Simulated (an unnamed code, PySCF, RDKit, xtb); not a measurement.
# Solving CO2, step by step, part 2 of 2

Given the formula CO2 and nothing else, which arrangement of the atoms is the most stable in the gas at 400 K, and what are its properties?

xtb, the unnamed code and PySCF; isolated molecules.

### 12 Density, orbitals and dipole (PBE0/def2-TZVPD)

File input.yaml:

```yaml
crystal:
  periodic: [false, false, false]
  atoms:
    - {symbol: C, position_ang: [0.000000, 0.000000, 0.000000]}
    - {symbol: O, position_ang: [0.000000, 0.000000, 1.163071]}
    - {symbol: O, position_ang: [0.000000, 0.000000, -1.163071]}
basis:
  gaussian: {orbitals: def2-TZVPD}
total_charge: 0
hamiltonian: {xc: {name: PBE0}}
output: {forces: true, orbitals: {seedname: orbitals}}
```

Launch:

```console
$ dft run input.yaml --threads 1 --pin off --max-ram 2610MiB --events-out events.jsonl --progress --plain --runs-dir runs
```

Log, shortened:

```text
Warning: RAYON_NUM_THREADS=1 ignored (pool sized by the plan → 1); use --threads N
Functional definition: PBE0
  name "PBE0"
[...]
542 factors; their error is unknown
[...]
mean field -5128.45201095 eV, -188.4671352127 hartree, gradient 1.9e-5 eV, S^2 0.000000; 0 other end points of the search recorded, 0 dependent functions left out
[...]
reference -5128.45204541 eV, -188.4671364792 hartree; 11, 11 occupied and 106, 106 virtual orbitals, 542 factors
Total energy: -5128.45204541 eV, -188.4671364792 hartree
Atom 0 at     0.000000     0.000000     0.000000 Å, force    -0.000000     0.000000    -0.000000 eV/Å
Atom 1 at     0.000000     0.000000     1.163071 Å, force     0.000000    -0.000000    -0.691212 eV/Å
Atom 2 at     0.000000     0.000000    -1.163071 Å, force     0.000000    -0.000000     0.691212 eV/Å
Dipole moment:    -0.000000    -0.000000    -0.000000 e Å
```

Wall time 2.9 s (1 thread of Intel Xeon Platinum 8259CL at 2.50GHz (Skylake/Cascade Lake), shared host).

### 13 Frequencies after a tight-binding relaxation (GFN2-xTB)

File start.xyz:

```xyz
3
c378a
C      0.000000     0.000000     0.000000
O      0.000000     0.000000     1.163071
O      0.000000     0.000000    -1.163071
```

Launch:

```console
$ xtb start.xyz --gfn 2 --ohess tight
```

Log, shortened:

```text
* xtb version 6.7.1
[...]
          :  # basis functions                  12          :
[...]
          :  # electrons                        16          :
[...]
          :  Hamiltonian                  GFN2-xTB          :
[...]
          :  net charge                          0          :
          :  unpaired electrons                  0          :
[...]
   *** convergence criteria satisfied after 8 iterations ***
[...]
   *** GEOMETRY OPTIMIZATION CONVERGED AFTER 4 ITERATIONS ***
[...]
   *** convergence criteria satisfied after 3 iterations ***
[...]
         ::                     SUMMARY                     ::
         :::::::::::::::::::::::::::::::::::::::::::::::::::::
         :: total energy             -10.308452280447 Eh    ::
         :: gradient norm              0.000146480965 Eh/a0 ::
         :: HOMO-LUMO gap              8.449721206467 eV    ::
         ::.................................................::
         :: SCC energy               -10.430647266043 Eh    ::
         :: -> isotropic ES            0.032324832985 Eh    ::
         :: -> anisotropic ES          0.003405781237 Eh    ::
         :: -> anisotropic XC          0.000431415714 Eh    ::
         :: -> dispersion             -0.000687154385 Eh    ::
         :: repulsion energy           0.122194985596 Eh    ::
         :: add. restraining           0.000000000000 Eh    ::
         :: total charge               0.000000000000 e     ::
         :::::::::::::::::::::::::::::::::::::::::::::::::::::
[...]
         8        2.0000           -0.5344406             -14.5429 (HOMO)
         9                         -0.2239191              -6.0931 (LUMO)
[...]
     #   Z          covCN         q      C6AA      α(0)
     1   6 C        1.711     0.464    21.600     7.524
     2   8 O        0.856    -0.232    18.600     5.782
     3   8 O        0.856    -0.232    18.600     5.782
[...]
molecular dipole:
                 x           y           z       tot (Debye)
 q only:       -0.000       0.000       0.000
   full:       -0.000       0.000       0.000       0.000
molecular quadrupole (traceless):
[...]
          | TOTAL ENERGY              -10.308452280447 Eh   |
          | TOTAL ENTHALPY            -10.292931787000 Eh   |
          | TOTAL FREE ENERGY         -10.317251978978 Eh   |
          | GRADIENT NORM               0.000146480743 Eh/α |
[...]
```

### 14 Electronic excitations (TD-PBE0/def2-SVPD)

An in-house driver calls PySCF's response routines at TD-PBE0/def2-SVPD; it has no typed input.

Log:

```text
coarse grid: 3264 points
cycle   1  E = -188.0957241580  dE =  6.044e-01  |g| = 8.047e-01  |ddm| = 2.385e+00
cycle   2  E = -187.8632183910  dE =  2.325e-01  |g| = 1.408e+00  |ddm| = 1.631e+00
cycle   3  E = -188.2174927495  dE = -3.543e-01  |g| = 1.689e-02  |ddm| = 1.091e+00
cycle   4  E = -188.2175407631  dE = -4.801e-05  |g| = 5.273e-03  |ddm| = 3.617e-02
cycle   5  E = -188.2175462807  dE = -5.518e-06  |g| = 1.472e-03  |ddm| = 6.568e-03
final grid: 33624 points
cycle   6  E = -188.2565851526  dE =  7.564e-06  |g| = 1.187e-02  |ddm| = 3.171e-02
cycle   7  E = -188.2565418842  dE =  4.327e-05  |g| = 1.969e-02  |ddm| = 2.221e-02
cycle   8  E = -188.2566095070  dE = -6.762e-05  |g| = 5.965e-04  |ddm| = 1.411e-02
cycle   9  E = -188.2566095860  dE = -7.900e-08  |g| = 2.440e-05  |ddm| = 6.014e-04
cycle  10  E = -188.2566095861  dE = -1.163e-10  |g| = 2.358e-06  |ddm| = 2.384e-05
converged SCF energy = -188.2566095861

Static polarisability (au): isotropic 16.869, principal 12.542 12.542 25.522

Singlet excitations
state   eV       nm        f      main configurations
  1   8.8221    140.5   0.00000   H-1->L+2 0.43, H->L+1 0.43
  2   9.0893    136.4   0.00000   H->L 0.98
  3   9.0893    136.4   0.00000   H-1->L 0.98
  4   9.1679    135.2   0.00000   H-1->L+1 0.49, H->L+2 0.49
  5   9.1679    135.2   0.00000   H->L+1 0.49, H-1->L+2 0.49
  6  11.8325    104.8   0.35413   H-1->L+3 0.21, H->L+4 0.21, H-1->L+4 0.21
  7  11.9343    103.9   0.00000   H-1->L+3 0.46, H->L+4 0.46
  8  11.9343    103.9   0.00000   H->L+3 0.46, H-1->L+4 0.46

Triplet excitations (Tamm-Dancoff, eV): 7.7583 8.2018 8.2018
```

The roots found:

```
excited state  energy (eV)  strength
            1        8.822    0.0000
            2        9.089    0.0000
            3        9.089    0.0000
            4        9.168    0.0000
            5        9.168    0.0000
            6       11.832    0.3541
            7       11.934    0.0000
            8       11.934    0.0000
```

### 15 NMR shieldings (GIAO PBE0/pcSseg-1)

An in-house driver calls PySCF's response routines at GIAO PBE0/pcSseg-1; it has no typed input.

Log:

```text
coarse grid: 3264 points
cycle   1  E = -188.2070885659  dE =  6.193e-01  |g| = 8.377e-01  |ddm| = 1.693e+00
cycle   2  E = -187.9748135730  dE =  2.323e-01  |g| = 1.447e+00  |ddm| = 9.363e-01
cycle   3  E = -188.3329553625  dE = -3.581e-01  |g| = 2.497e-02  |ddm| = 5.985e-01
cycle   4  E = -188.3330449372  dE = -8.957e-05  |g| = 9.527e-03  |ddm| = 1.997e-02
cycle   5  E = -188.3330628142  dE = -1.788e-05  |g| = 1.754e-03  |ddm| = 6.249e-03
cycle   6  E = -188.3330632717  dE = -4.575e-07  |g| = 2.005e-04  |ddm| = 7.422e-04
final grid: 33624 points
cycle   7  E = -188.3727033704  dE =  7.915e-06  |g| = 1.154e-02  |ddm| = 1.065e-02
cycle   8  E = -188.3726646585  dE =  3.871e-05  |g| = 1.907e-02  |ddm| = 1.202e-02
cycle   9  E = -188.3727250112  dE = -6.035e-05  |g| = 4.167e-04  |ddm| = 7.660e-03
cycle  10  E = -188.3727250464  dE = -3.525e-08  |g| = 1.909e-05  |ddm| = 2.585e-04
cycle  11  E = -188.3727250465  dE = -7.574e-11  |g| = 2.195e-06  |ddm| = 1.397e-05
converged SCF energy = -188.3727250465

GIAO shielding tensors (ppm)
atom      isotropic    diamagn.    paramagn.     s11        s22        s33       span
  0 C       51.657     260.468    -208.811    -65.228    -65.228    285.428    350.656
  1 O      206.798     397.729    -190.932    103.022    103.023    414.349    311.327
  2 O      206.799     397.729    -190.931    103.023    103.025    414.349    311.326
```

Isotropic shieldings, averaged over atoms that the bond graph makes equivalent (absolute, not shifts):

```
 atoms  shielding (ppm)
    C1             51.7
O2, O3            206.8
```

### 16 The cation at the same geometry (PBE0/def2-TZVPD)

File input.yaml:

```yaml
crystal:
  periodic: [false, false, false]
  atoms:
    - {symbol: C, position_ang: [0.000000, 0.000000, 0.000000]}
    - {symbol: O, position_ang: [0.000000, 0.000000, 1.163071]}
    - {symbol: O, position_ang: [0.000000, 0.000000, -1.163071]}
basis:
  gaussian:
    orbitals: def2-TZVPD
total_charge: 1
magnetization:
  spin_polarized: true
  initial_magnetization: 1
hamiltonian:
  xc: pbe0
```

Launch:

```console
$ dft run input.yaml --threads 1 --pin off --max-ram 2610MiB --events-out events.jsonl --progress --plain --runs-dir runs
```

Log:

```text
Warning: RAYON_NUM_THREADS=1 ignored (pool sized by the plan → 1); use --threads N
[... 2 set-up lines as earlier in the session ...]
  parameter a = 0.25
  parameter kappa = 0.804
  parameter beta = 0.06672455060314922
  exchange = (1 - a)*pbe_x(kappa = kappa, mu = beta*pi^2/3) + a*exact_x
  correlation = pbe_c(beta = beta)
542 factors; their error is unknown
mean field evaluation 1: about -5110.0015 eV, gradient 4.0e1 eV
mean field evaluation 2: about -5106.2261 eV, gradient 5.2e1 eV
mean field evaluation 4: about -5114.6783 eV, gradient 9.5e-1 eV
mean field evaluation 8: about -5114.7104 eV, gradient 2.0e-2 eV
mean field evaluation 16: about -5114.7104 eV, gradient 6.5e-5 eV
mean field -5114.71038792 eV, -187.9621398810 hartree, gradient 6.5e-5 eV, S^2 0.786520; 0 other end points of the search recorded, 0 dependent functions left out
reference -5114.71040615 eV, -187.9621405507 hartree; 11, 10 occupied and 106, 107 virtual orbitals, 542 factors
Total energy: -5114.71040615 eV, -187.9621405507 hartree
```

Run time: 2.7 s. Hardware: 1 thread of Intel Xeon Platinum 8259CL at 2.50GHz (Skylake/Cascade Lake), shared host.

Difference from the parent: 13.74 eV.

### 17 The anion at the same geometry (PBE0/def2-TZVPD)

input.yaml, as its differences from that of step 16:

```diff
@@ -9,3 +9,3 @@
     orbitals: def2-TZVPD
-total_charge: 1
+total_charge: -1
 magnetization:
@@ -14,2 +14,4 @@
 hamiltonian:
-  xc: pbe0
+  xc: {name: PBE0}
+scf:
+  lower_state_search: "off"
```

Launch:

```console
$ dft run input.yaml --threads 1 --pin off --max-ram 2610MiB --events-out events.jsonl --progress --plain --runs-dir runs
```

Log, shortened:

```text
Warning: RAYON_NUM_THREADS=1 ignored (pool sized by the plan → 1); use --threads N
[... 2 set-up lines as earlier in the session ...]
[...]
542 factors; their error is unknown
[...]
a density is far from that of the atoms, so the factors are made again for it
790 factors; integrals over basis functions are off by at most 1.3e-3 eV
mean field -5127.65613755 eV, -188.4378874048 hartree, gradient 6.2e-6 eV, S^2 0.750144; 0 other end points of the search recorded, 0 dependent functions left out
reference -5127.65615834 eV, -188.4378881687 hartree; 12, 11 occupied and 105, 106 virtual orbitals, 790 factors
Total energy: -5127.65615834 eV, -188.4378881687 hartree
Checks for a lower state left out: stability, starts, cluster_reference, orbital_swaps, neighbouring_geometries, increment
```

It took 3.3 s on 1 thread of Intel Xeon Platinum 8259CL at 2.50GHz (Skylake/Cascade Lake), shared host.

Parent less the species with the added electron: -0.80 eV. The extra electron isn't bound at this geometry, so the number measures the basis, not the molecule.

### 18 The triplet at the same geometry (PBE0/def2-TZVPD)

input.yaml, as its differences from that of step 17:

```diff
@@ -9,9 +9,6 @@
     orbitals: def2-TZVPD
-total_charge: -1
 magnetization:
   spin_polarized: true
-  initial_magnetization: 1
+  initial_magnetization: 2
 hamiltonian:
-  xc: {name: PBE0}
-scf:
-  lower_state_search: "off"
+  xc: pbe0
```

Launch:

```console
$ dft run input.yaml --threads 1 --pin off --max-ram 2610MiB --events-out events.jsonl --progress --plain --runs-dir runs
```

Log, shortened:

```text
Warning: RAYON_NUM_THREADS=1 ignored (pool sized by the plan → 1); use --threads N
[... 7 set-up lines as earlier in the session ...]
542 factors; their error is unknown
mean field evaluation 1: about -5118.4296 eV, gradient 2.2e1 eV
mean field evaluation 2: about -5118.6367 eV, gradient 2.2e1 eV
mean field evaluation 4: about -5120.0379 eV, gradient 1.1e0 eV
mean field evaluation 8: about -5120.0646 eV, gradient 2.0e-1 eV
mean field evaluation 16: about -5120.0648 eV, gradient 7.9e-5 eV
mean field evaluation 32: about -5118.4296 eV, gradient 2.2e1 eV
mean field evaluation 64: about -5120.5168 eV, gradient 2.0e0 eV
mean field -5120.58855515 eV, -188.1781585423 hartree, gradient 1.6e-5 eV, S^2 2.005994; 7 other end points of the search recorded, 0 dependent functions left out
reference -5120.58858644 eV, -188.1781596919 hartree; 12, 10 occupied and 105, 107 virtual orbitals, 542 factors
Total energy: -5120.58858644 eV, -188.1781596919 hartree
```

It took 15 s on 1 thread of Intel Xeon Platinum 8259CL at 2.50GHz (Skylake/Cascade Lake), shared host.

It lies 7.86 eV above the singlet.

### 19 Stability of the closed-shell solution (PBE0/def2-SVP)

File geometry.xyz:

```xyz
3
CO2
C      0.000000     0.000000     0.000000
O      0.000000     0.000000     1.163071
O      0.000000     0.000000    -1.163071
```

File job.py:

```python
from pyscf import gto, dft

mol = gto.M(
    atom='geometry.xyz',
    max_memory=1860,
    basis='def2-svp',
    verbose=3,
    charge=0,
)

ks = dft.RKS(mol, xc='pbe0')
ks = ks.density_fit(auxbasis='def2-universal-jkfit')
ks.grids.level = 3
ks.max_cycle = 100
ks.kernel()
if not ks.converged:
    ks = ks.newton().run(ks.mo_coeff, ks.mo_occ)

etot = ks.e_tot
print('E(%s) = %.9f' % ('PBE0', etot))
mo_i, mo_e, stable_i, stable_e = ks.stability(internal=True, external=True, return_status=True)
print('stable: internal', stable_i, 'external', stable_e)
```

Launch:

```console
$ OMP_NUM_THREADS=1 python job.py
```

Log:

```text
converged SCF energy = -188.243402960528
E(PBE0) = -188.243402961
<class 'pyscf.df.df_jk.DFRKS'> wavefunction is stable in the internal stability analysis
<class 'pyscf.df.df_jk.DFRKS'> wavefunction is stable in the real -> complex stability analysis
<class 'pyscf.df.df_jk.DFRKS'> wavefunction is stable in the RHF/RKS -> UHF/UKS stability analysis
stable: internal True external True
```

### 20 What came out

What follows sums up all 2 parts.

```
                                                        quantity                                                                  value
                                          lowest structure found                                                    O=C=O, singlet, D∞h
                                                   next finalist                             O=C=O, triplet, 103.3 kcal/mol higher in G
                       share at equilibrium, among the finalists                                                                100.0 %
                                                          funnel  2 starts, 1 minima at GFN2-xTB, 2 screening runs, 2 relaxed, 2 ranked
harmonic wavenumbers, lowest and highest (B3LYP-D3(BJ)/def2-SVP)                                                      654 and 2472 cm⁻¹
                             rotational constants, same geometry                                                            0.3895 cm⁻¹
                                 dipole moment (PBE0/def2-TZVPD)                                                                 0.00 D
                                   HOMO energy (PBE0/def2-TZVPD)                                                              -10.72 eV
                                   LUMO energy (PBE0/def2-TZVPD)                                                               -0.23 eV
                                 HOMO–LUMO gap (PBE0/def2-TZVPD)                                                               10.49 eV
                           lowest excitation (TD-PBE0/def2-SVPD)                                                    8.82 eV (f = 0.000)
             lowest triplet excitation, same level, Tamm-Dancoff                                                                7.76 eV
                                      vertical ionisation energy                                                               13.74 eV
                                      vertical electron affinity                     -0.80 eV (unbound: the value depends on the basis)
                                   vertical triplet less singlet                                                               +7.86 eV
```

The lowest structure found is `O=C=O`. Measured vertical value: 13.8 eV (a printed reference work, monograph); the calculated vertical ionisation energy, 13.74 eV, differs by -0.06 eV. Unless marked vertical, the measured value is likely adiabatic, which lies below the vertical one, so the like-for-like miss differs. Measured bands beside the harmonic value that lies nearest after scaling by 0.96 (printed unscaled): 660 cm⁻¹ (10 K; molecule matrix; “UV-photoprocessing of acetic acid (CH3COOH)-bearing interstellar ice analogs”, 2023, arxiv:2312.01845), calculated 654 cm⁻¹; 2345.1 cm⁻¹ (10 K; molecule matrix; “Laboratory experiments on the low temperature formation of carbonaceous grains in the ISM”, 2017, arxiv:1710.08445), calculated 2472 cm⁻¹. The calculated values lie -1.0 to +5.4 % away; anharmonicity is left out, and bands are matched by nearness alone, so a match can be wrong and a large miss can look smaller than it is. The search is not exhaustive (a finite list of starts, one conformer a finalist), so a lower isomer can't be ruled out.
